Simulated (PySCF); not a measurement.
# H2Se: a look at the electrons, part 2 of 4

Aim: take H2Se and analyse its density (charges, bond critical points, surface potential), measure its response to a uniform field, compute its lowest excited states, localise its valence orbitals and see where an electron leaves and enters.

PySCF 2.14.0; Gaussian basis, gas phase.

## 4. Response to an electric field (r2SCAN/def2-svpd)

The input, input.py:

```python
import numpy as np
from pyscf import gto, scf, dft
from pyscf.scf import atom_ks, atom_hf
from scipy.linalg import block_diag

def solve(mol, dm0=None, hcore=None):
    mf = (dft.UKS if mol.spin else dft.RKS)(mol, xc='r2scan')
    mf.grids.level = 3
    mf = mf.density_fit(auxbasis='def2-universal-jkfit')
    mf.conv_tol, mf.max_cycle = 1e-8, 80
    if hcore is not None:
        mf.get_hcore = lambda *args: hcore
    mf.kernel(dm0)
    if not mf.converged:
        mf = mf.newton().run(mf.mo_coeff, mf.mo_occ, max_cycle=30)
    assert mf.converged, 'SCF not converged'
    return mf

mol = gto.M(atom='''
Se     0.00001    -0.05580     0.00000
H      1.02826     0.94872     0.00000
H     -1.02849     0.94848     0.00000
''', basis='def2-svpd', charge=0, spin=0, verbose=4)
field = np.array([-0.0, -0.01, -0.0])  # atomic units
mol.set_common_orig(mol.atom_charges() @ mol.atom_coords() / mol.atom_charges().sum())
mf = solve(mol)
out = dict(dm0=mf.make_rdm1(), d0=mf.dip_moment(unit='AU'), e0=mf.e_tot)
for name, sign in (('p', 1), ('m', -1)):
    h = mf.get_hcore() + sign * np.einsum('x,xij->ij', field, mol.intor('int1e_r'))
    mi = solve(mol, mf.make_rdm1(), h)
    out.update({'dm' + name: mi.make_rdm1(), 'd' + name: mi.dip_moment(unit='AU'), 'e' + name: mi.e_tot})
# spherically averaged free atoms, for the promolecule
atm = atom_ks.get_atm_nrks(mol, xc='r2scan')
pro = block_diag(*[(atm[a[0]][2] * atm[a[0]][3]) @ atm[a[0]][2].T for a in mol._atom])
np.savez('result.npz', pro=pro, **out)
```

Run with:

```sh
$ OMP_NUM_THREADS=1 python input.py
```

What it wrote:

```text
[ENV] PYSCF_TMPDIR <dir>
[ENV] PYSCF_MAX_MEMORY 1650
[INPUT] verbose = 4
[INPUT] num. atoms = 3
[INPUT] num. electrons = 36
[INPUT] charge = 0
[INPUT] spin (= nelec alpha-beta = 2S) = 0
[INPUT] symmetry False subgroup None
[INPUT] Mole.unit = angstrom
[INPUT] Symbol           X                Y                Z      unit          X                Y                Z       unit  Magmom
[INPUT]  1 Se     0.000010000000  -0.055800000000   0.000000000000 AA    0.000018897261  -0.105446717751   0.000000000000 Bohr   0.0
[INPUT]  2 H      1.028260000000   0.948720000000   0.000000000000 AA    1.943129784845   1.792820968897   0.000000000000 Bohr   0.0
[INPUT]  3 H     -1.028490000000   0.948480000000   0.000000000000 AA   -1.943564421854   1.792367434627   0.000000000000 Bohr   0.0

nuclear repulsion = 25.2898630284944
number of shells = 23
number of NR pGTOs = 103
number of NR cGTOs = 57
basis = def2-svpd
ecp = {}

******** <class 'pyscf.df.df_jk.DFRKS'> ********
method = DFRKS
initial guess = minao
damping factor = 0
level_shift factor = 0
DIIS = <class 'pyscf.scf.diis.CDIIS'>
diis_start_cycle = 1
diis_space = 8
diis_damp = 0
SCF conv_tol = 1e-08
SCF conv_tol_grad = None
SCF max_cycles = 80
direct_scf = False
XC library pyscf.dft.libxc version 7.0.0
    S. Lehtola, C. Steigemann, M. J.T. Oliveira, and M. A.L. Marques.,  SoftwareX 7, 1–5 (2018)
XC functionals = r2scan
    J. W. Furness, A. D. Kaplan, J. Ning, J. P. Perdew, and J. Sun.,  J. Phys. Chem. Lett. 11, 8208-8215 (2020)
    J. W. Furness, A. D. Kaplan, J. Ning, J. P. Perdew, and J. Sun.,  J. Phys. Chem. Lett. 11, 9248-9248 (2020)
    J. W. Furness, A. D. Kaplan, J. Ning, J. P. Perdew, and J. Sun.,  J. Phys. Chem. Lett. 11, 8208-8215 (2020)
    J. W. Furness, A. D. Kaplan, J. Ning, J. P. Perdew, and J. Sun.,  J. Phys. Chem. Lett. 11, 9248-9248 (2020)
radial grids:
    Treutler-Ahlrichs [JCP 102, 346 (1995); DOI:10.1063/1.469408] (M4) radial grids

becke partition: Becke, JCP 88, 2547 (1988); DOI:10.1063/1.454033
pruning grids: <function nwchem_prune at 0x7705a0b9b740>
grids dens level: 3
symmetrized grids: False
atomic radii adjust function: <function treutler_atomic_radii_adjust at 0x7705a0b9bce0>
small_rho_cutoff = 0
Set gradient conv threshold to 0.0001
Initial guess from minao.
tot grids = 40040
init E= -2401.52919160767
  HOMO = -0.276020508145539  LUMO = -0.040882621545641  gap/eV = 6.39843
cycle= 1 E= -2402.44295445579  delta_E= -0.914  |g|= 0.162  |ddm|= 1.59
  HOMO = -0.206321659132661  LUMO = -0.00260311082680564  gap/eV = 5.54346
cycle= 2 E= -2402.44442593624  delta_E= -0.00147  |g|= 0.112  |ddm|= 0.442
  HOMO = -0.230885021157283  LUMO = -0.0159650902460697  gap/eV = 5.84827
cycle= 3 E= -2402.44868373604  delta_E= -0.00426  |g|= 0.0438  |ddm|= 0.242
  HOMO = -0.228286288990275  LUMO = -0.0145083958470869  gap/eV = 5.81719
cycle= 4 E= -2402.44911435248  delta_E= -0.000431  |g|= 0.00162  |ddm|= 0.053
  HOMO = -0.228981105213772  LUMO = -0.0148878229941594  gap/eV = 5.82577
cycle= 5 E= -2402.44911467842  delta_E= -3.26e-07  |g|= 0.000841  |ddm|= 0.00425
  HOMO = -0.2288931906176  LUMO = -0.0148404737866938  gap/eV = 5.82467
cycle= 6 E= -2402.44911487752  delta_E= -1.99e-07  |g|= 8.36e-05  |ddm|= 0.00096
  HOMO = -0.22891635711358  LUMO = -0.0148562489746502  gap/eV = 5.82487
cycle= 7 E= -2402.44911487968  delta_E= -2.16e-09  |g|= 4.98e-06  |ddm|= 0.000177
  HOMO = -0.228918574760886  LUMO = -0.0148575503519925  gap/eV = 5.82490
Extra cycle  E= -2402.44911487969  delta_E= -8.19e-12  |g|= 4.9e-06  |ddm|= 1.93e-05
converged SCF energy = -2402.44911487969
Dipole moment(X, Y, Z, A.U.): -0.00004,  0.30485,  0.00000

******** <class 'pyscf.df.df_jk.DFRKS'> ********
method = DFRKS
initial guess = minao
damping factor = 0
level_shift factor = 0
DIIS = <class 'pyscf.scf.diis.CDIIS'>
diis_start_cycle = 1
diis_space = 8
diis_damp = 0
SCF conv_tol = 1e-08
SCF conv_tol_grad = None
SCF max_cycles = 80
direct_scf = False
XC library pyscf.dft.libxc version 7.0.0
    S. Lehtola, C. Steigemann, M. J.T. Oliveira, and M. A.L. Marques.,  SoftwareX 7, 1–5 (2018)
XC functionals = r2scan
    J. W. Furness, A. D. Kaplan, J. Ning, J. P. Perdew, and J. Sun.,  J. Phys. Chem. Lett. 11, 8208-8215 (2020)
    J. W. Furness, A. D. Kaplan, J. Ning, J. P. Perdew, and J. Sun.,  J. Phys. Chem. Lett. 11, 9248-9248 (2020)
    J. W. Furness, A. D. Kaplan, J. Ning, J. P. Perdew, and J. Sun.,  J. Phys. Chem. Lett. 11, 8208-8215 (2020)
    J. W. Furness, A. D. Kaplan, J. Ning, J. P. Perdew, and J. Sun.,  J. Phys. Chem. Lett. 11, 9248-9248 (2020)
radial grids:
    Treutler-Ahlrichs [JCP 102, 346 (1995); DOI:10.1063/1.469408] (M4) radial grids

becke partition: Becke, JCP 88, 2547 (1988); DOI:10.1063/1.454033
pruning grids: <function nwchem_prune at 0x7705a0b9b740>
grids dens level: 3
symmetrized grids: False
atomic radii adjust function: <function treutler_atomic_radii_adjust at 0x7705a0b9bce0>
small_rho_cutoff = 0
Overwritten attributes  get_hcore  of <class 'pyscf.df.df_jk.DFRKS'>
Set gradient conv threshold to 0.0001
tot grids = 40040
init E= -2402.44606642427
  HOMO = -0.229427142999689  LUMO = -0.018323235010045  gap/eV = 5.74443
cycle= 1 E= -2402.44645077065  delta_E= -0.000384  |g|= 0.0529  |ddm|= 0.15
  HOMO = -0.237019420295735  LUMO = -0.0221632893614343  gap/eV = 5.84653
cycle= 2 E= -2402.44592942696  delta_E= 0.000521  |g|= 0.0676  |ddm|= 0.18
  HOMO = -0.23160262309632  LUMO = -0.0193922752957021  gap/eV = 5.77454
cycle= 3 E= -2402.44756396938  delta_E= -0.00163  |g|= 0.00666  |ddm|= 0.0978
  HOMO = -0.232024736763953  LUMO = -0.0196982978310349  gap/eV = 5.77770
cycle= 4 E= -2402.44756923398  delta_E= -5.26e-06  |g|= 0.00019  |ddm|= 0.00517
  HOMO = -0.232083833210901  LUMO = -0.0197679139238036  gap/eV = 5.77741
cycle= 5 E= -2402.44756925122  delta_E= -1.72e-08  |g|= 4.11e-05  |ddm|= 0.000673
  HOMO = -0.232074541399771  LUMO = -0.0197607965461906  gap/eV = 5.77735
cycle= 6 E= -2402.44756925188  delta_E= -6.65e-10  |g|= 6.43e-06  |ddm|= 0.000113
  HOMO = -0.232077521881714  LUMO = -0.0197629865204125  gap/eV = 5.77737
Extra cycle  E= -2402.44756925189  delta_E= -4.09e-12  |g|= 7.69e-06  |ddm|= 2.65e-05
converged SCF energy = -2402.44756925189
Dipole moment(X, Y, Z, A.U.): -0.00003,  0.00403,  0.00000

******** <class 'pyscf.df.df_jk.DFRKS'> ********
method = DFRKS
initial guess = minao
damping factor = 0
level_shift factor = 0
DIIS = <class 'pyscf.scf.diis.CDIIS'>
diis_start_cycle = 1
diis_space = 8
diis_damp = 0
SCF conv_tol = 1e-08
SCF conv_tol_grad = None
SCF max_cycles = 80
direct_scf = False
XC library pyscf.dft.libxc version 7.0.0
    S. Lehtola, C. Steigemann, M. J.T. Oliveira, and M. A.L. Marques.,  SoftwareX 7, 1–5 (2018)
XC functionals = r2scan
    J. W. Furness, A. D. Kaplan, J. Ning, J. P. Perdew, and J. Sun.,  J. Phys. Chem. Lett. 11, 8208-8215 (2020)
    J. W. Furness, A. D. Kaplan, J. Ning, J. P. Perdew, and J. Sun.,  J. Phys. Chem. Lett. 11, 9248-9248 (2020)
    J. W. Furness, A. D. Kaplan, J. Ning, J. P. Perdew, and J. Sun.,  J. Phys. Chem. Lett. 11, 8208-8215 (2020)
    J. W. Furness, A. D. Kaplan, J. Ning, J. P. Perdew, and J. Sun.,  J. Phys. Chem. Lett. 11, 9248-9248 (2020)
radial grids:
    Treutler-Ahlrichs [JCP 102, 346 (1995); DOI:10.1063/1.469408] (M4) radial grids

becke partition: Becke, JCP 88, 2547 (1988); DOI:10.1063/1.454033
pruning grids: <function nwchem_prune at 0x7705a0b9b740>
grids dens level: 3
symmetrized grids: False
atomic radii adjust function: <function treutler_atomic_radii_adjust at 0x7705a0b9bce0>
small_rho_cutoff = 0
Set gradient conv threshold to 0.0001
tot grids = 40040
init E= -2402.45216333511
  HOMO = -0.229089185140512  LUMO = -0.0141753489157721  gap/eV = 5.84810
cycle= 1 E= -2402.45260101372  delta_E= -0.000438  |g|= 0.0516  |ddm|= 0.148
  HOMO = -0.223156064267207  LUMO = -0.0114061532755678  gap/eV = 5.76201
cycle= 2 E= -2402.45222307669  delta_E= 0.000378  |g|= 0.0626  |ddm|= 0.165
  HOMO = -0.227611519361811  LUMO = -0.0138309578226767  gap/eV = 5.81727
cycle= 3 E= -2402.45366470087  delta_E= -0.00144  |g|= 0.00614  |ddm|= 0.0903
  HOMO = -0.227175318171728  LUMO = -0.013577396306903  gap/eV = 5.81230
cycle= 4 E= -2402.4536690294  delta_E= -4.33e-06  |g|= 0.000214  |ddm|= 0.00499
  HOMO = -0.227154801933215  LUMO = -0.0135619983254354  gap/eV = 5.81216
cycle= 5 E= -2402.45366904915  delta_E= -1.98e-08  |g|= 4.36e-05  |ddm|= 0.000665
  HOMO = -0.227170470581904  LUMO = -0.0135736047672048  gap/eV = 5.81227
cycle= 6 E= -2402.4536690498  delta_E= -6.48e-10  |g|= 1.01e-05  |ddm|= 0.000116
  HOMO = -0.227165719424018  LUMO = -0.0135706207775037  gap/eV = 5.81222
Extra cycle  E= -2402.45366904982  delta_E= -1.64e-11  |g|= 1.2e-05  |ddm|= 3.86e-05
converged SCF energy = -2402.45366904982
Dipole moment(X, Y, Z, A.U.): -0.00004,  0.60655, -0.00000
Spherically averaged atomic KS for {'Se', 'H'}

******** <class 'pyscf.scf.atom_ks.AtomSphAverageRKS'> ********
method = AtomSphAverageRKS
initial guess = vsap
damping factor = 0
level_shift factor = 0
diis_start_cycle = 1
diis_space = 12
SCF conv_tol = 1e-09
SCF conv_tol_grad = None
SCF max_cycles = 50
direct_scf = True
direct_scf_tol = 1e-13
XC library pyscf.dft.libxc version 7.0.0
    S. Lehtola, C. Steigemann, M. J.T. Oliveira, and M. A.L. Marques.,  SoftwareX 7, 1–5 (2018)
XC functionals = r2scan
    J. W. Furness, A. D. Kaplan, J. Ning, J. P. Perdew, and J. Sun.,  J. Phys. Chem. Lett. 11, 8208-8215 (2020)
    J. W. Furness, A. D. Kaplan, J. Ning, J. P. Perdew, and J. Sun.,  J. Phys. Chem. Lett. 11, 9248-9248 (2020)
    J. W. Furness, A. D. Kaplan, J. Ning, J. P. Perdew, and J. Sun.,  J. Phys. Chem. Lett. 11, 8208-8215 (2020)
    J. W. Furness, A. D. Kaplan, J. Ning, J. P. Perdew, and J. Sun.,  J. Phys. Chem. Lett. 11, 9248-9248 (2020)
radial grids:
    Treutler-Ahlrichs [JCP 102, 346 (1995); DOI:10.1063/1.469408] (M4) radial grids

becke partition: Becke, JCP 88, 2547 (1988); DOI:10.1063/1.454033
pruning grids: <function nwchem_prune at 0x7705a0b9b740>
grids dens level: 3
symmetrized grids: False
atomic radii adjust function: <function treutler_atomic_radii_adjust at 0x7705a0b9bce0>
User specified grid scheme (100, 434)
small_rho_cutoff = 0
Set gradient conv threshold to 3.16228e-05
tot grids = 22928
init E= -2375.83851617366
cycle= 1 E= -2375.84261683107  delta_E= -0.0041  |g|=    0  |ddm|= 0.303
cycle= 2 E= -2375.84376163939  delta_E= -0.00114  |g|=    0  |ddm|= 0.43
cycle= 3 E= -2375.8537518003  delta_E= -0.00999  |g|=    0  |ddm|= 0.219
cycle= 4 E= -2375.85375431425  delta_E= -2.51e-06  |g|=    0  |ddm|= 0.0192
cycle= 5 E= -2375.85376446099  delta_E= -1.01e-05  |g|=    0  |ddm|= 0.00856
cycle= 6 E= -2375.85376447784  delta_E= -1.68e-08  |g|=    0  |ddm|= 0.000841
cycle= 7 E= -2375.85376453984  delta_E= -6.2e-08  |g|=    0  |ddm|= 0.000527
cycle= 8 E= -2375.85376453996  delta_E= -1.23e-10  |g|=    0  |ddm|= 0.000132
Extra cycle  E= -2375.85376454002  delta_E= -6.23e-11  |g|=    0  |ddm|= 0.000106
Atomic HF for atom  Se  converged. SCF energy = -2375.85376454002

******** <class 'pyscf.scf.atom_ks.AtomSphAverageRKS'> ********
method = AtomSphAverageRKS
initial guess = vsap
damping factor = 0
level_shift factor = 0
diis_start_cycle = 1
diis_space = 12
SCF conv_tol = 1e-09
SCF conv_tol_grad = None
SCF max_cycles = 50
direct_scf = True
direct_scf_tol = 1e-13
XC library pyscf.dft.libxc version 7.0.0
    S. Lehtola, C. Steigemann, M. J.T. Oliveira, and M. A.L. Marques.,  SoftwareX 7, 1–5 (2018)
XC functionals = r2scan
    J. W. Furness, A. D. Kaplan, J. Ning, J. P. Perdew, and J. Sun.,  J. Phys. Chem. Lett. 11, 8208-8215 (2020)
    J. W. Furness, A. D. Kaplan, J. Ning, J. P. Perdew, and J. Sun.,  J. Phys. Chem. Lett. 11, 9248-9248 (2020)
    J. W. Furness, A. D. Kaplan, J. Ning, J. P. Perdew, and J. Sun.,  J. Phys. Chem. Lett. 11, 8208-8215 (2020)
    J. W. Furness, A. D. Kaplan, J. Ning, J. P. Perdew, and J. Sun.,  J. Phys. Chem. Lett. 11, 9248-9248 (2020)
radial grids:
    Treutler-Ahlrichs [JCP 102, 346 (1995); DOI:10.1063/1.469408] (M4) radial grids

becke partition: Becke, JCP 88, 2547 (1988); DOI:10.1063/1.454033
pruning grids: <function nwchem_prune at 0x7705a0b9b740>
grids dens level: 3
symmetrized grids: False
atomic radii adjust function: <function treutler_atomic_radii_adjust at 0x7705a0b9bce0>
User specified grid scheme (100, 434)
small_rho_cutoff = 0
Set gradient conv threshold to 3.16228e-05
tot grids = 26240
init E= 24.847798571146
cycle= 1 E= 24.8384934946953  delta_E= -0.00931  |g|=    0  |ddm|= 0.232
cycle= 2 E= 24.8384795941344  delta_E= -1.39e-05  |g|=    0  |ddm|= 0.00887
cycle= 3 E= 24.8384795655689  delta_E= -2.86e-08  |g|=    0  |ddm|= 0.000402
cycle= 4 E= 24.8384795655102  delta_E= -5.87e-11  |g|=    0  |ddm|= 1.82e-05
Extra cycle  E= 24.8384795655101  delta_E= -1.21e-13  |g|=    0  |ddm|= 8.26e-07
Atomic HF for atom  H  converged. SCF energy = 24.8384795655101
```

Wall time 6.5 s (1 thread of Intel Xeon Platinum 8488C (Sapphire Rapids), shared host); peak memory 0.22 GiB.

## 5. What the saved matrices give

Change of the density in a field of 0.51 V/Å.

The induced dipole is 0.76 D (along the field); α along this axis, from the fields in both directions, is 30 bohr³ (4.5 Å³).

Electrons gather most on H2 and H3 alike (Hirshfeld charge changes by −0.021 e) and leave Se1 most (+0.041 e); 0.072 electrons are displaced in all.

(Continued in part 3 of 4.)
